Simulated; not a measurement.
# KNiF3: from the listed structure to its properties

Aim: for KNiF3, relax cell and atoms, compute bands, density of states and charges and locate the band edges and the effective masses.

The COD entry's cell or inner coordinates are ideal or old and differ from later refinements, so a difference from it is no clean test against experiment.

Program: an electronic-structure code. Level of theory: DFT r2SCAN, scalar-relativistic, plane waves, PAW. These are calculated values, not measurements.

**1. The starting structure**

The structure is cubic, space group Pm-3m (No. 221). The conventional cell has a = 4.000 Å, b = 4.000 Å, c = 4.000 Å, α = 90.00°, β = 90.00°, γ = 90.00°. Around K (site symmetry m-3m) lie 12 F at 2.83 Å. Ni (site symmetry m-3m) is surrounded by 6 F at 2.00 Å. Around F (site symmetry 4/mmm) lie 2 Ni at 2.00 Å and 4 K at 2.83 Å.

Structure file:

```
CELL_PARAMETERS angstrom
4.00000 0.00000 0.00000
0.00000 4.00000 0.00000
0.00000 0.00000 4.00000
ATOMIC_POSITIONS crystal
K 0.00000 0.00000 0.00000
Ni 0.50000 0.50000 0.50000
F 0.50000 0.50000 0.00000
F 0.00000 0.50000 0.50000
F 0.50000 0.00000 0.50000
```

Source of the structure: the Crystallography Open Database.

(A quick probe on a coarse mesh, which set the mesh and smearing, is not shown.)

**3. Relaxing cell and atoms**

Input file input.yaml:

```yaml
crystal:
  lattice:
    - [4.0, 0.0, 0.0]
    - [0.0, 4.0, 0.0]
    - [0.0, 0.0, 4.0]
  atoms:
    - { symbol: K, position: [0.0, 0.0, 0.0] }
    - { symbol: Ni, position: [0.5, 0.5, 0.5], spin: 1.92 }
    - { symbol: F, position: [0.5, 0.5, 0.0] }
    - { symbol: F, position: [0.0, 0.5, 0.5] }
    - { symbol: F, position: [0.5, 0.0, 0.5] }
basis:
  ecutwfc: 500
kpoints:
  mp_grid: { grid: [8, 8, 8] }
hamiltonian:
  xc: r2scan
scf:
  occupations: { method: gaussian, width: 0.02 }
output:
  forces: true
  stress: true
  eigenvalues: true
  populations: true
magnetization:
  spin_polarized: true
relax:
  adjacent_minimum: "off"
  f_tol: 0.005
  max_steps: 80
  cell: { stress_tol: 0.05 }
```

On the command line:

```console
dft run input.yaml --threads 1 --pin off --max-ram 2560MiB --backend cpu --events-out ev --progress --plain --runs-dir out
```

The session goes on with these runs: electronic structure at the relaxed geometry; band edges anywhere in the zone; eigenvalues a small step from each edge.

What does the calculation give? Wanted: relaxed cell; volume; formation energy; total moment; gap; Bader charges; gap over the zone; valence top, conduction bottom; hole masses.

**Answer**, as computed:

| quantity | value |
| --- | --- |
| relaxed cell | a = 4.008 Å, b = 4.008 Å, c = 4.008 Å, α = 90.00°, β = 90.00°, γ = 90.00° |
| space group (0.01 Å) | Pm-3m (No. 221) |
| volume | 12.88 Å³/atom |
| formation energy (elements from runs with the same settings, not shown) | -2.62 eV/atom |
| total moment | 2.00 μB/cell |
| gap | 2.48 eV, indirect on the path |
| Bader charges | K +0.90, Ni +1.48, F -0.79 e |
| gap over the zone | 2.48 eV, indirect |
| valence top, conduction bottom (fractional k) | (0.500, 0.500, 0.500), (0.000, 0.000, 0.000) |
| hole masses | 0.57 to 2.28 m0 along the directions sampled, bands without a fitted extremum left out |
| electron masses | 0.85 to 3.35 m0 along the directions sampled, bands without a fitted extremum left out |

In words: The cell grew by 0.6 % in volume on relaxing. Against the measured lattice constant a of KNiF3, 4.002 Å (78 K; a printed reference work, data compilation), the calculated 4.008 Å is off by +0.2 %. 2 values of this kind are on record (4.002 to 4.012 Å); this one was drawn at random. That is the cell relaxed with r2SCAN, without thermal expansion or zero-point motion. It has a gap of 2.48 eV, with the valence top at R and the conduction bottom at Γ on the path. Of the projected weight, the top eV of the valence band is Ni 3d (82 %), and the lowest eV of the conduction band Ni 3d (91 %). By Bader's charges (1.5 e at most) the bonding is largely ionic. The two spin channels have gaps of 4.68 and 2.58 eV. Electron masses come out at 0.85 to 3.35 and hole masses at 0.57 to 2.28 m0. These cover the sampled directions only, and leave out those where a band is flat or has no extremum. The magnetic state reached may not be the lowest one.

**Sources of the measured values.**

KNiF$_3$ is a cubic Heisenberg antiferromagnet with very weak anisotropy, its spins lying along the equivalent cube axes $[001]$, $[010]$ or $[100]$, as quoted from earlier work [1]. A calculation must therefore resolve very small energy differences to reproduce this choice of axis.

SQUID magnetometry gives a Néel temperature of $245$ K [2], beside a literature value of $246$ K [1]. The two agree closely enough to serve as one target for computed exchange constants, though a mean-field estimate from correct constants would come out too high, because it neglects spin fluctuations.

The two-magnon mode lies at $22.12$ THz at $80$ K, from time-frequency analysis of femtosecond pump-probe data on a $340$ μm thick (100) plate [1]. It belongs to a pair of zone-edge magnons, whose interaction lowers it below twice the single-magnon frequency of linear spin-wave theory.

In the same experiment this frequency is modulated at about $7.5$ THz, which the authors match to an infrared-active phonon, quoted at about $7.7$ THz, that they assign to Ni–F–Ni stretching [1]. The infrared value is the better phonon benchmark, since the modulation reveals the lattice mode only indirectly.

Sources

[1] "Macrospin dynamics in antiferromagnets triggered by sub-20 femtosecond injection of nanomagnons" (2016, doi:10.1038/ncomms10645)
[2] "The importance of the interface for picosecond spin pumping in antiferromagnet-heavy metal heterostructures" (2023, doi:10.1038/s41467-023-36166-z)

From a printed reference work, data compilation, for a bulk crystal of KNiF3 at 78 K: lattice constant a 4.002 Å.

Time and hardware: 5 of the runs behind this (inputs of 5 atoms) took 13 to 81 s of wall time each (median 28 s), on one thread of Arm Neoverse V2. For example: r2SCAN single point, 13 s; r2SCAN cell relaxation, 81 s. This isn't a like-for-like benchmark. The hosts were shared, so the times are rough. The program was a development build.
